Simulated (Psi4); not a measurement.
# wB97X-D/aug-cc-pVDZ (density fitting with cc-pvqz-jkfit, sweep point 5) run of BF3 (SMILES FB(F)F)

What is the vertical ionisation energy of BF3 at wB97X-D/aug-cc-pVDZ (density fitting with cc-pvqz-jkfit, sweep point 5)? 

The results are computed with Psi4 1.11.

2 further runs of the same task are left out: 2 set aside as unsound or not needed.

**Experimental background.**

Boron trifluoride is a planar molecule of $D_{3h}$ symmetry. A compiled B–F distance, obtained from electron diffraction and infrared data, is $1.313$ Å [8].

Compiled vibrational fundamentals for the isotopologue $^{10}$BF$_3$ are $888\ \mathrm{cm^{-1}}$ for $\nu_1$ ($A_1'$), $718\ \mathrm{cm^{-1}}$ for $\nu_2$ ($A_2''$), $1505\ \mathrm{cm^{-1}}$ for $\nu_3$ ($E'$) and $482\ \mathrm{cm^{-1}}$ for $\nu_4$ ($E'$) [6]. In absolute terms the boron mass matters most for $\nu_3$, which lies some $50\ \mathrm{cm^{-1}}$ lower in the more abundant $^{11}$BF$_3$, whereas $\nu_1$ leaves the boron atom at rest and is almost unaffected. Compared with a static calculation, vibrational averaging lengthens the bond by a few thousandths of an ångström, and anharmonicity places the fundamentals about 1–2 % below the harmonic wavenumbers.

The compiled enthalpy of formation of the gas from the elements is $-271.082\ \mathrm{kcal\,mol^{-1}}$ at 0 K [1] and $-1135.95 \pm 0.8\ \mathrm{kJ\,mol^{-1}}$ at 298.15 K [2]. The standard molar entropy of the gas at 298.15 K is given as $254.12\ \mathrm{J\,mol^{-1}\,K^{-1}}$ [5].

Compiled ionisation energies from ultraviolet photoelectron spectroscopy cover four bands. The first, assigned to $1a_2'$, has an adiabatic energy of $15.57 \pm 0.02$ eV and a vertical energy of $15.95 \pm 0.02$ eV [4]. In the same order, the values are $16.30 \pm 0.01$ and $16.67 \pm 0.01$ eV for $1e''$, $16.92 \pm 0.01$ and $17.14 \pm 0.01$ eV for $3e'$, and $18.98 \pm 0.01$ and $19.13 \pm 0.02$ eV for $1a_2''$ [4]. The assignment of the first three bands is disputed: another study gives them to $3e'$, $1a_2'$ and $1e''$, in that order [4]. The gap between adiabatic and vertical energies narrows from $0.38$ eV in the first band to $0.15$ eV in the last.

Vacuum-ultraviolet absorption was measured with synchrotron radiation on gas enriched in $^{10}$B, at pressures up to 101 kPa; the uncertainty of $\pm 0.25$ nm on each peak reflects the spectrometer resolution [3]. The absorption in this range is very weak. Peaks occur at $137.88$, $139.41$ and $140.76$ nm in one band, and at $154.56$, $157.37$ and $159.95$ nm in a second [3]. A third band has peaks at $193.97$, $195.59$, $197.04$, $198.62$, $200.16$, $201.70$ and $203.37$ nm, tentatively read as a vibrational series of a transition that changes the molecular symmetry [3]. Neighbouring peaks in this band are about $0.05$ eV apart; if the reading is right, they mark vibronic levels, and no single one gives the vertical excitation energy. At shorter wavelengths, earlier work quoted in the same paper found its longest-wavelength distinctive feature at 95 nm, with a peak cross section of 45 Mb [3].

The compiled average dipole polarizability of the ground state is $3.31 \times 10^{-24}\ \mathrm{cm^3}$ [7]. This is well above the usual electronic polarizability, about $2.4 \times 10^{-24}\ \mathrm{cm^3}$, and is unsuited to comparison with a purely electronic result.

Compiled nuclear magnetic resonance data give a $^{19}$F shift of $-131$ ppm relative to CFCl$_3$, a $^{11}$B shift of $10$ ppm relative to Et$_2$O·BF$_3$, and a one-bond $^{11}$B–$^{19}$F coupling of $15$ Hz [9].

Sources

[1] a printed reference work, on thermochemical data of barium, beryllium, bismuth, boron compounds
[2] a printed reference work, on standard thermochemical values of elements and compounds
[3] "High-resolution, vacuum-ultraviolet absorption spectrum of boron trifluoride" (2014, arXiv:1410.4737)
[4] a printed reference work, on ultraviolet photoelectron ionization energies of small molecules
[5] a printed reference work, on thermodynamic functions of common elements and compounds
[6] a printed reference work, on vibrational frequencies of planar XY3 molecules and ions
[7] a printed reference work, on average electric dipole polarizabilities of molecules
[8] a printed reference work, on gas-phase structures of small inorganic molecules
[9] a printed reference work, on NMR chemical shifts and coupling constants of heteronuclei

The runs below aren't set against these values.

### 1 Starting point

BF3: 4 atoms, total charge 0, spin state singlet. SMILES: `FB(F)F`. Geometry: relaxed at GFN2-xTB.

Bond lengths: B1–F2 1.301 Å, B1–F3 1.301 Å, B1–F4 1.301 Å. Angles: F2–B1–F3 120.0°, F2–B1–F4 120.0°, F3–B1–F4 120.0°.

### 2 The energy at wB97X-D/aug-cc-pVDZ (density fitting with cc-pvqz-jkfit, sweep point 5)

Input file job.in:

```
memory 1600 mb

molecule {
  0 1
  B      0.000110     0.000040    -0.000210
  F      1.300290    -0.027650     0.013460
  F     -0.626240     1.139760    -0.017260
  F     -0.674160    -1.112140     0.004010
  symmetry c1
}

set {
  puream               true
  scf_type             df
  dft_radial_points    99
  dft_spherical_points 590
  df_basis_scf         cc-pvqz-jkfit
}

energy_value = energy("wb97x-d/aug-cc-pVDZ")
```

On the command line:

```console
$ psi4 job.in job.out -n 1
```

job.out:

```text
[...]
  Running in c1 symmetry.
[...]
  Nuclear repulsion =  112.011173961466355
[...]
  Multiplicity = 1
[...]
  Nalpha       = 16
  Nbeta        = 16
[...]
    Number of basis functions: 92
[...]
   @DF-RKS iter   1:  -324.39679840871406   -5.99294e-01   6.32020e-03 ADIIS/DIIS
[...]
   @DF-RKS iter   6:  -324.49912582290676   -5.72766e-08   5.69765e-07 DIIS
[...]
    Orbital Energies [Eh]
    ---------------------
    Doubly Occupied:
       1A    -24.875922     2A    -24.875879     3A    -24.875858
       4A     -7.036699     5A     -1.395594     6A     -1.354630
       7A     -1.354570     8A     -0.715693     9A     -0.678431
      10A     -0.678401    11A     -0.636992    12A     -0.566768
      13A     -0.566751    14A     -0.557250    15A     -0.557212
      16A     -0.524454
[...]
  @DF-RKS Final Energy:  -324.49912582290676
   => Energetics <=
    Nuclear Repulsion Energy =            112.0111739614663549
    One-Electron Energy =                -673.3128109216291932
    Two-Electron Energy =                 261.9486666438982070
    DFT Exchange-Correlation Energy =     -25.1459351708518781
    Empirical Dispersion Energy =          -0.0002203357902629
    VV10 Nonlocal Energy =                  0.0000000000000000
    Total Energy =                       -324.4991258229067626
[...]
 Multipole Moments:
 ------------------------------------------------------------------------------------
     Multipole            Electronic (a.u.)      Nuclear  (a.u.)        Total (a.u.)
 ------------------------------------------------------------------------------------
 L = 1.  Multiply by 2.5417464519 to convert [e a0] to [Debye]
 Dipole X            :          0.0004587           -0.0000500            0.0004086
 Dipole Y            :          0.0001443           -0.0000171            0.0001273
 Dipole Z            :         -0.0005948            0.0000955           -0.0004993
 Magnitude           :                                                    0.0006576
[...]
```

Run time: 26 s. Hardware: 1 thread of Intel Xeon at 2.50GHz (Skylake/Cascade Lake), shared host; peak memory 0.86 GiB.

### 3 The doublet cation

Input file calc.inp:

```
memory 1600 MB

molecule {
  1 2
  B      0.000110     0.000040    -0.000210
  F      1.300290    -0.027650     0.013460
  F     -0.626240     1.139760    -0.017260
  F     -0.674160    -1.112140     0.004010
  symmetry c1
}

set basis aug-cc-pVDZ
set reference uks
set puream true
set scf_type df
set dft_radial_points 99
set dft_spherical_points 590
set df_basis_scf cc-pvqz-jkfit
set maxiter 150

energy_value, wavefunction = energy("wb97x-d", return_wfn=True)
print_variables()
```

On the command line:

```console
$ psi4 -n 1 calc.inp calc.out
```

calc.out:

```text
[...]
  Running in c1 symmetry.
[...]
  Nuclear repulsion =  112.011173961466355
[...]
  Multiplicity = 2
[...]
  Nalpha       = 16
  Nbeta        = 15
[...]
    Number of basis functions: 92
[...]
   @DF-UKS iter   1:  -323.89689794575924   -9.93936e-02   3.07662e-03 DIIS/ADIIS
[...]
   @DF-UKS iter   8:  -323.92979813771825   -8.74418e-08   5.30385e-07 DIIS
[...]
   @S^2 Observed:                7.560518719E-01
[...]
    Orbital Energies [Eh]
    ---------------------
    Alpha Occupied:
       1A    -25.261059     2A    -25.260996     3A    -25.260903
       4A     -7.383529     5A     -1.759776     6A     -1.721021
       7A     -1.720981     8A     -1.059787     9A     -1.032329
      10A     -1.032315    11A     -0.976399    12A     -0.937779
      13A     -0.937717    14A     -0.909914    15A     -0.905494
      16A     -0.905439
    Alpha Virtual:
      17A     -0.202507    18A     -0.159803    19A     -0.079497
      20A     -0.079490    21A     -0.077541    22A     -0.033390
      23A      0.032277    24A      0.032291    25A      0.052160
[...]
  @DF-UKS Final Energy:  -323.92979813771825
   => Energetics <=
    Nuclear Repulsion Energy =            112.0111739614663549
    One-Electron Energy =                -662.0142763558412753
    Two-Electron Energy =                 250.9210338225880150
    DFT Exchange-Correlation Energy =     -24.8475092301411244
    Empirical Dispersion Energy =          -0.0002203357902629
    VV10 Nonlocal Energy =                  0.0000000000000000
    Total Energy =                       -323.9297981377182509
[...]
 Multipole Moments:
 ------------------------------------------------------------------------------------
     Multipole            Electronic (a.u.)      Nuclear  (a.u.)        Total (a.u.)
 ------------------------------------------------------------------------------------
 L = 1.  Multiply by 2.5417464519 to convert [e a0] to [Debye]
 Dipole X            :         -0.0002835           -0.0000500           -0.0003335
 Dipole Y            :         -0.0000999           -0.0000171           -0.0001169
 Dipole Z            :         -0.0006263            0.0000955           -0.0005308
 Magnitude           :                                                    0.0006377
[...]
```

Wall time 33 s (1 thread of Intel Xeon at 2.50GHz (Skylake/Cascade Lake), shared host); peak memory 0.87 GiB.

### 4 What came out

Level: wB97X-D/aug-cc-pVDZ (density fitting with cc-pvqz-jkfit, sweep point 5).

| quantity | value |
| --- | --- |
| singlet BF3: total energy | -324.49913 Eh |
| singlet BF3: dipole moment | 0.00 D |
| singlet BF3: HOMO energy | -14.27 eV |
| singlet BF3: LUMO energy | 1.26 eV |
| singlet BF3: HOMO–LUMO gap | 15.53 eV |
| singlet BF3: dispersion energy | -0.58 kJ/mol |
| doublet cation: total energy | -323.92980 Eh |
| doublet cation: HOMO energy (highest over α and β) | -23.40 eV |
| doublet cation: LUMO energy (lowest over α and β) | -16.76 eV |
| doublet cation: dispersion energy | -0.58 kJ/mol |
| doublet cation: ⟨S²⟩ | 0.756 |
| vertical ionisation energy (to the doublet cation) | 15.492 eV |

In words: Removing an electron at fixed nuclei costs 15.49 eV (357 kcal/mol). The negative HOMO energy of the first species, 14.27 eV, lies 1.22 eV below that difference.
